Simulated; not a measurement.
# Se on an As site in GaAs, part 4 of 4

Aim: make a Se on an As site in a supercell of 16 atoms of GaAs, relax it, in the charges +1, 0, and find its formation energy, moment and surroundings.

DFT LDA, scalar-relativistic, plane waves, PAW.

**12. The output, continued: Se on a As site (c), charge +1, atoms relaxed at the host's cell**

The log, continued (excerpt; [...] marks lines left out):

```text
[...]
--- Relaxed structure (3 steps of the walk, 3 accepted, 0 SCFs on fresh bases) ---
  F+E_penalty+E_count = -68468.59705293 eV   max|allowed force component| = 2.275e-3 eV/Å
  atoms:
    - { symbol: Ga, position: [0.49938114821752166, -0.003427411300350014, 0.5033006082508731] }
    - { symbol: Ga, position: [0.49938717039341884, 0.5014733012720753, 0.5032766963949525] }
[...]
    - { symbol: As, position: [0.6202663639933501, 0.6224599919365634, 0.1299310882054388] }
    - { symbol: As, position: [0.12601280067202703, 0.12817821717162559, 0.6241825364604535] }
    - { symbol: As, position: [0.12600786506122047, 0.6223782874111784, 0.6242542171175802] }
    - { symbol: As, position: [0.6201951815938389, 0.128116329270071, 0.6243100822853911] }
    - { symbol: As, position: [0.6230146571614222, 0.6252699994011547, 0.6271606483017679] }
```

Wall time 1.8 min (4 threads of Intel Xeon at 2.10GHz (Emerald Rapids), shared host); peak memory 1.5 GiB.

Relaxation path:

```csv
step,energy from step 1 (eV/cell),largest force component (eV/Å)
1,0.0000,0.4491
2,-0.0436,0.0822
3,-0.0462,0.0023
```

Step 1 is the start.

The atom that moved most is Ga5, by 0.07 Å.

The maps below use the cell's axes, with the origin moved to put the defect at the centre.

Density in a lattice plane of the grid's cell (edges 7.92 and 7.92 Å, at 0.500 of the third edge), which holds Se and As.

Ten even steps from '0' (0.03 e/Å³) to '9' (45.16 e/Å³):
```
220000000000220000000000
000000000000000000000000
000000000000000000000000
000000000000000000000000
000000000000000000000000
000000000000000000000000
000000000000000000000000
000000000000000000000000
200000000003200000000013
730000000004930000000003
220000000000220000000000
000000000000000000000000
000000000000000000000000
000000000000000000000000
000000000000000000000000
000000000000000000000000
000000000000000000000000
000000000000000000000000
200000000002200000000012
730000000003730000000003
```
Columns run along the first of these edges and rows up along the second, over one cell in 24 and 20 even steps from the bottom left corner. Atoms in the plane (fractional): Se at (0.50, 0.50), As at (1.00, 0.50), As at (0.50, 1.00), As at (1.00, 1.00).

ELF in the same plane.

Ten even steps from '0' (0.02) to '9' (0.82):
```
225885335886225886335886
767886333488767896333488
877786333347877786333347
455554322223555554323323
211111222222211111233333
520000135665310000146777
862000147999862000157898
776300158999987300157777
257741148974489731157752
326874237983048973247862
336886324898558985235886
777886322489999995223488
777775332236888875223347
444444333222345543223333
321112333333211111233333
420000146777520000147776
852000147888862000157888
776300146777776300157777
267631246752257741157752
326874347862326874247862
```
Columns run along the first of these edges and rows up along the second, over one cell in 24 and 20 even steps from the bottom left corner. Atoms in the plane (fractional): Se at (0.50, 0.50), As at (1.00, 0.50), As at (0.50, 1.00), As at (1.00, 1.00).

Both are smooth fields of the valence electrons: close to the nuclei they are not physical.

The highest ELF values outside the cores: 0.83 on the Se–Ga line, 0.8 Å from Se; 0.78 on the As–Ga line, 1.1 Å from As.

**13. Formation energy and levels**

| charge | E(defect cell) - E(host) (eV) | image and alignment correction (eV) | over the neutral state, Fermi level at the valence top (eV) | formation energy (eV) | moment over the host's (μB) | largest move (Å) | neighbours |
| --- | --- | --- | --- | --- | --- | --- | --- |
| +1 | -618.436 | 0.203 | -0.636 | -0.41 | 0.00 | 0.10 | 4 Ga at 2.52 Å |
| 0 | -609.358 | 0.000 | 0.000 | 0.23 | 0.00 | 0.09 | 4 Ga at 2.51 Å |

Atoms are taken from and returned to the elements' standard states: As -4773.670 eV, Se -5383.259 eV an atom at this level. Charged cells are corrected for image charges with the static dielectric tensor and aligned with the host's potential at far atoms (dft place-levels); the valence top of the host lies at 8.238 eV on the runs' scale, and no band-filling term is added.

```csv
Fermi level (eV),charge +1,charge 0
0.00,-0.41,0.23
0.12,-0.29,0.23
0.24,-0.16,0.23
0.36,-0.04,0.23
0.49,0.08,0.23
```

**14. Summary of results**

What follows sums up all 4 parts. Changes of volume or cell count from the first structure of part 1.

| quantity | value |
| --- | --- |
| relaxed cell (conventional) | a = 5.603 Å, b = 5.603 Å, c = 5.603 Å, α = 90.00°, β = 90.00°, γ = 90.00° |
| space group (0.01 Å) | F-43m (No. 216) |
| volume | 21.99 Å³/atom |
| formation energy (elements from runs with the same settings, not shown) | -0.32 eV/atom |
| host gap | 0.49 eV |
| formation energy, neutral | 0.23 eV |
| moment, neutral | 0.00 μB |
| nearest atoms after relaxation, one image of each, neutral | 4 Ga at 2.51 Å |
| level (+1/0) above the valence top | 0.64 eV (outside the gap) |

In words: Relaxation lowered the volume by 7.5 %. Measured lattice constant a of GaAs: 5.65325 Å (298 K; a printed reference work, textbook). This calculation gives 5.603 Å (-0.9 %). That is the cell relaxed with LDA, without thermal expansion or zero-point motion. The neutral defect costs 0.23 eV against the elements. The neutral defect adds no moment in this cell, where a carrier can spread over band states. Among the charges computed the stable one is +1 at the valence top and stays so across the gap of 0.49 eV. In charge 0 the extra carrier would gain by moving to a band edge of the host at this level and cell size; a small cell and a semilocal functional both favour that, so a real bound level isn't ruled out. Levels are placed in the host's Kohn-Sham gap, which is usually too small at this level and squeezes them. With 16 host sites the defect feels its images, so energies are good to tenths of an eV at best. Other minima may exist. Where the defect's electrons or holes spill into a band, band filling in so small a cell adds more. Starting moments were lost in some runs.
